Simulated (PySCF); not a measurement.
# PBE/STO-6G run of CH3F (SMILES CF)

Aim: the vertical ionisation energy of CH3F at PBE/STO-6G, from 2 runs. Input form: a Python script.

Program for the calculation: PySCF 2.14.0.

**What is known from experiment.**

The species is fluoromethane, a symmetric top of C₃ᵥ symmetry, and most of the values are compiled ones from reference works. The compiled geometry has a C–F bond of 1.383 Å, a C–H bond of 1.100 Å and an H–C–H angle of 110.6° [6]; a rounded C–F length of 139 pm is also tabulated [10]. Hard X-ray diffraction on the fluid near and above its critical point gave a C–F distance of 1.416 ± 0.008 Å, independent of density [9]. This distance, called an equilibrium one in the source, comes from a Debye-equation fit with a separate displacement parameter [9]. It exceeds the compiled 1.383 Å by 0.033 Å, about four times its stated uncertainty, and is unusually long for this molecule, so it is a poor reference for the free-molecule geometry. The rotational constant B, perpendicular to the symmetry axis, is 25536.12 MHz [8]. An older microwave value of 0.851204 cm⁻¹ [7] is about 0.07% lower on conversion; the former is preferred because it matches the well-established ground-state constant.

The C–F stretch ν₃ of the isolated monomer lies at 1048.6 cm⁻¹ in the infrared [13]. An older compiled value puts the CH₃ deformation ν₂ at 1468 cm⁻¹ [14], but this figure is closer to the degenerate deformation ν₅, which lies slightly above ν₂, so the assignment is doubtful. The electric dipole moment is given as 6.19 × 10⁻³⁰ C m [1], 1.85 D [2] and 1.858 D [3], which agree to within 0.01 D. The mean static polarisability, from the dielectric constant, is 3.30 × 10⁻⁴⁰ C² m² J⁻¹ [1].

Photoelectron spectroscopy gives an adiabatic ionisation energy of 12.54 eV and a vertical one of 13.05 eV for the 2e orbital [4]; another compilation has 12.47 eV for the first ionisation energy [5]. The vertical value is the one to set beside a calculation at the fixed geometry of the neutral molecule. Core-level binding energies from X-ray photoelectron spectroscopy are 293.6 ± 0.2 eV for C 1s and 692.4 ± 0.2 eV for F 1s [11]. The proton affinity is 598.9 kJ/mol [12], and the C–F bond strength, for dissociation into CH₃ and F, is 460 kJ/mol [10]. Relative to a static calculation, anharmonicity lowers the C–F stretch by roughly 20–30 cm⁻¹, zero-point energy lowers the bond strength by roughly 25 kJ/mol, and the dielectric polarisability includes a positive vibrational part beyond the electronic one.

The compiled ¹H NMR shifts of the methyl protons are 4.26 ppm [18], 4.3 ppm [17] and 4.5 ppm [16], and the geminal ²J(H–H) coupling is −9.6 Hz [15]; these are suited only to coarse comparison.

Sources

[1] a printed reference work, on molecular polarisabilities and hyperpolarisabilities of small molecules
[2] a printed reference work, on gas-phase electric dipole moments of small molecules
[3] a printed reference work, on permittivity and dipole moments of gases
[4] a printed reference work, on ionization energies of small gas-phase molecules
[5] a printed reference work, on gas-phase proton affinities and ionisation energies
[6] a printed reference work, on calculated and experimental geometries of small molecules
[7] a printed reference work, on microwave rotational spectroscopy of symmetric top molecules
[8] a printed reference work, on rotational energy levels of symmetric rotor molecules
[9] "The structure of fluid trifluoromethane and methylfluoride" (2000, arXiv:cond-mat/0006157)
[10] a printed reference work, on naming, properties and preparation of alkyl halides
[11] a printed reference work, on core-level binding energies of small gas molecules
[12] a printed reference work, on gas-phase proton affinities of small molecules
[13] a printed reference work, on infrared predissociation spectroscopy of size-selected molecular clusters
[14] a printed reference work, on photoelectron spectra of fluoromethanes and halogenated ethane
[15] a printed reference work, on geminal proton coupling constants in NMR spectroscopy
[16] a printed reference work, on proton NMR chemical shifts of organic groups
[17] a printed reference work, on proton NMR shifts, units and azeotrope tables
[18] a printed reference work, on proton NMR chemical shifts and substituent effects

The runs below aren't set against these values.

### 1 The structure to begin with

CH3F has 5 atoms, charge 0, and is taken as a singlet. As SMILES, `CF`. The shape is that of a PBE0-D4/def2-TZVP optimisation.

Bond lengths: C1–F2 1.376 Å, C1–H3 1.092 Å, C1–H4 1.092 Å, C1–H5 1.092 Å. Angles: F2–C1–H3 109.1°, F2–C1–H4 109.1°, F2–C1–H5 109.1°, H3–C1–H4 109.9°, H3–C1–H5 109.9°, H4–C1–H5 109.9°.

### 2 A single-point energy at PBE/STO-6G

File input.xyz:

```xyz
5
CH3F
C     -0.050700     0.032900     0.007800
F      1.094100    -0.710500    -0.168600
H     -0.918700    -0.626900    -0.058000
H     -0.104800     0.796000    -0.772000
H     -0.019800     0.508500     0.990700
```

File run.py:

```python
from pyscf import gto, dft

mol = gto.M(
    atom='input.xyz',
    verbose=4,
    spin=0,
    basis='sto-6g',
    max_memory=1860,
)

ks = dft.RKS(mol, xc='pbe')
ks.grids.level = 5
ks.conv_tol = 1e-10
ks.kernel()
if not ks.converged:
    ks = ks.newton().run(ks.mo_coeff, ks.mo_occ)

energy = ks.e_tot
print(f'total energy: {energy:.8f} hartree')
```

Launch:

```
$ OMP_NUM_THREADS=1 python run.py
```

The log of the run:

```text
PySCF version 2.14.0

[INPUT] num. atoms = 5
[INPUT] num. electrons = 18
[INPUT] charge = 0
[INPUT] spin (= nelec alpha-beta = 2S) = 0
[INPUT] symmetry False subgroup None
[INPUT] Mole.unit = angstrom
[INPUT] Symbol           X                Y                Z      unit          X                Y                Z       unit  Magmom
[INPUT]  1 C     -0.050700000000   0.032900000000   0.007800000000 AA   -0.095809114515   0.062171989498   0.014739863772 Bohr   0.0
[INPUT]  2 F      1.094100000000  -0.710500000000  -0.168600000000 AA    2.067549352887  -1.342650411503  -0.318607824602 Bohr   0.0
[INPUT]  3 H     -0.918700000000  -0.626900000000  -0.058000000000 AA   -1.736091390638  -1.184669307490  -0.109604115225 Bohr   0.0
[INPUT]  4 H     -0.104800000000   0.796000000000  -0.772000000000 AA   -0.198043297854   1.504221995154  -1.458868568164 Bohr   0.0
[INPUT]  5 H     -0.019800000000   0.508500000000   0.990700000000 AA   -0.037416577266   0.960925734341   1.872151671607 Bohr   0.0

nuclear repulsion = 37.4512500732958
number of shells = 9
number of NR pGTOs = 78
number of NR cGTOs = 13
basis = sto-6g
ecp = {}

******** <class 'pyscf.dft.rks.RKS'> ********
method = RKS
initial guess = minao
damping factor = 0
level_shift factor = 0
DIIS = <class 'pyscf.scf.diis.CDIIS'>
diis_start_cycle = 1
diis_space = 8
diis_damp = 0
SCF conv_tol = 1e-10
SCF conv_tol_grad = None
SCF max_cycles = 50
direct_scf = True
direct_scf_tol = 1e-13
XC library pyscf.dft.libxc version 7.0.0
    S. Lehtola, C. Steigemann, M. J.T. Oliveira, and M. A.L. Marques.,  SoftwareX 7, 1–5 (2018)
XC functionals = pbe
    J. P. Perdew, K. Burke, and M. Ernzerhof.,  Phys. Rev. Lett. 77, 3865 (1996)
    J. P. Perdew, K. Burke, and M. Ernzerhof.,  Phys. Rev. Lett. 78, 1396 (1997)
    J. P. Perdew, K. Burke, and M. Ernzerhof.,  Phys. Rev. Lett. 77, 3865 (1996)
    J. P. Perdew, K. Burke, and M. Ernzerhof.,  Phys. Rev. Lett. 78, 1396 (1997)
radial grids:
    Treutler-Ahlrichs [JCP 102, 346 (1995); DOI:10.1063/1.469408] (M4) radial grids

becke partition: Becke, JCP 88, 2547 (1988); DOI:10.1063/1.454033
pruning grids: <function nwchem_prune>
grids dens level: 5
symmetrized grids: False
atomic radii adjust function: <function treutler_atomic_radii_adjust>
small_rho_cutoff = 0
Set gradient conv threshold to 1e-05
Initial guess from minao.
tot grids = 157480
init E= -138.995471031375
  HOMO = -0.310627917995219  LUMO = 0.165374456482375  gap/eV = 12.95268
cycle= 1 E= -138.919383500403  delta_E= 0.0761  |g|=  0.3  |ddm|= 2.42
  HOMO = -0.00384435257599584  LUMO = 0.293739182727051  gap/eV = 8.09766
cycle= 2 E= -138.884152537336  delta_E= 0.0352  |g|= 0.476  |ddm|= 1.19
  HOMO = -0.103304158234246  LUMO = 0.273387052572222  gap/eV = 10.25029
cycle= 3 E= -138.956145662055  delta_E= -0.072  |g|= 0.024  |ddm|= 0.655
  HOMO = -0.112770330082803  LUMO = 0.262934729138979  gap/eV = 10.22346
cycle= 4 E= -138.956349568657  delta_E= -0.000204  |g|= 0.00859  |ddm|= 0.0499
  HOMO = -0.111631926306234  LUMO = 0.264607811506726  gap/eV = 10.23800
cycle= 5 E= -138.95637228302  delta_E= -2.27e-05  |g|= 0.00029  |ddm|= 0.0114
  HOMO = -0.111749264880434  LUMO = 0.264536752036696  gap/eV = 10.23926
cycle= 6 E= -138.956372319785  delta_E= -3.68e-08  |g|= 1.54e-05  |ddm|= 0.000507
  HOMO = -0.111753863668784  LUMO = 0.264534850053615  gap/eV = 10.23934
cycle= 7 E= -138.956372319889  delta_E= -1.04e-10  |g|= 6.68e-07  |ddm|= 3.19e-05
  HOMO = -0.111754037765662  LUMO = 0.264534651228348  gap/eV = 10.23934
cycle= 8 E= -138.956372319889  delta_E= -1.99e-13  |g|= 2.59e-08  |ddm|= 1.19e-06
  HOMO = -0.111754045258295  LUMO = 0.264534653265397  gap/eV = 10.23934
Extra cycle  E= -138.956372319889  delta_E= 1.14e-13  |g|= 3.38e-08  |ddm|= 7.3e-08
converged SCF energy = -138.956372319889
total energy: -138.95637232 hartree
```

It took 2.2 s on 1 thread of Arm Neoverse V1, shared host; peak memory 0.17 GiB.

### 3 The doublet cation at the same level

File input.py:

```python
from pyscf import gto, dft

system = gto.Mole()
system.atom = '''
C       -0.050700       0.032900       0.007800
F        1.094100      -0.710500      -0.168600
H       -0.918700      -0.626900      -0.058000
H       -0.104800       0.796000      -0.772000
H       -0.019800       0.508500       0.990700
'''
system.basis = 'sto-6g'
system.max_memory = 1860
system.charge = 1
system.verbose = 4
system.spin = 1
system.build()

ks = dft.UKS(system, xc='pbe')
ks.conv_tol = 1e-10
ks.grids.level = 5
ks.kernel()
if not ks.converged:
    ks = ks.newton().run(ks.mo_coeff, ks.mo_occ)

etot = ks.e_tot
print('E(%s) = %.9f' % ('PBE', etot))
```

Launch:

```
$ OMP_NUM_THREADS=1 python input.py
```

The log of the run:

```text
PySCF version 2.14.0

[INPUT] num. atoms = 5
[INPUT] num. electrons = 17
[INPUT] charge = 1
[INPUT] spin (= nelec alpha-beta = 2S) = 1
[INPUT] symmetry False subgroup None
[INPUT] Mole.unit = angstrom
[INPUT] Symbol           X                Y                Z      unit          X                Y                Z       unit  Magmom
[INPUT]  1 C     -0.050700000000   0.032900000000   0.007800000000 AA   -0.095809114515   0.062171989498   0.014739863772 Bohr   0.0
[INPUT]  2 F      1.094100000000  -0.710500000000  -0.168600000000 AA    2.067549352887  -1.342650411503  -0.318607824602 Bohr   0.0
[INPUT]  3 H     -0.918700000000  -0.626900000000  -0.058000000000 AA   -1.736091390638  -1.184669307490  -0.109604115225 Bohr   0.0
[INPUT]  4 H     -0.104800000000   0.796000000000  -0.772000000000 AA   -0.198043297854   1.504221995154  -1.458868568164 Bohr   0.0
[INPUT]  5 H     -0.019800000000   0.508500000000   0.990700000000 AA   -0.037416577266   0.960925734341   1.872151671607 Bohr   0.0

nuclear repulsion = 37.4512500732958
number of shells = 9
number of NR pGTOs = 78
number of NR cGTOs = 13
basis = sto-6g
ecp = {}

******** <class 'pyscf.dft.uks.UKS'> ********
method = UKS
initial guess = minao
damping factor = 0
level_shift factor = 0
DIIS = <class 'pyscf.scf.diis.CDIIS'>
diis_start_cycle = 1
diis_space = 8
diis_damp = 0
SCF conv_tol = 1e-10
SCF conv_tol_grad = None
SCF max_cycles = 50
direct_scf = True
direct_scf_tol = 1e-13
number electrons alpha = 9  beta = 8
XC library pyscf.dft.libxc version 7.0.0
    S. Lehtola, C. Steigemann, M. J.T. Oliveira, and M. A.L. Marques.,  SoftwareX 7, 1–5 (2018)
XC functionals = pbe
[... 18 lines left out ...]
WARN: beta  nocc = 8  HOMO -0.310638701531199 >= LUMO -0.310627917995219
[... 4 lines left out ...]
WARN: beta  nocc = 8  HOMO -0.596844453661258 >= LUMO -0.595884394383968
[... 1 line left out ...]
WARN: HOMO -0.596844453661258 >= LUMO -0.595884394383968
[... 8 lines left out ...]
WARN: beta  nocc = 8  HOMO -0.5944334839469 >= LUMO -0.593992157066608
[... 1 line left out ...]
WARN: HOMO -0.5944334839469 >= LUMO -0.593992157066608
[... 4 lines left out ...]
WARN: beta  nocc = 8  HOMO -0.598744876807319 >= LUMO -0.598086547806731
[... 1 line left out ...]
WARN: HOMO -0.598744876807319 >= LUMO -0.598086547806731
[... 58 lines left out ...]
converged SCF energy = -138.588787118355  <S^2> = 0.7508549  2S+1 = 2.0008547
E(PBE) = -138.588787118
```

Wall time 5.4 s (1 thread of Arm Neoverse V1, shared host); peak memory 0.18 GiB.

### 4 What came out

Level: PBE/STO-6G.

| quantity | value |
| --- | --- |
| singlet CH3F: total energy | -138.95637 Eh |
| singlet CH3F: dipole moment | 0.86 D |
| singlet CH3F: HOMO energy | -3.04 eV |
| singlet CH3F: LUMO energy | 7.20 eV |
| singlet CH3F: HOMO–LUMO gap | 10.24 eV |
| doublet cation: total energy | -138.58879 Eh |
| doublet cation: HOMO energy (highest over α and β) | -16.37 eV |
| doublet cation: LUMO energy (lowest over α and β) | -16.30 eV |
| doublet cation: ⟨S²⟩ | 0.751 |
| vertical ionisation energy (to the doublet cation) | 10.003 eV |

The vertical ionisation energy comes to 10.00 eV (965 kJ/mol). −ε(HOMO) before ionisation, 3.04 eV, is 6.96 eV below this ionisation energy. In a minimal basis such a difference can be off by several eV, whatever the method. Mulliken charges (doublet cation) run from -0.11 on C1 to +0.32 on F2.
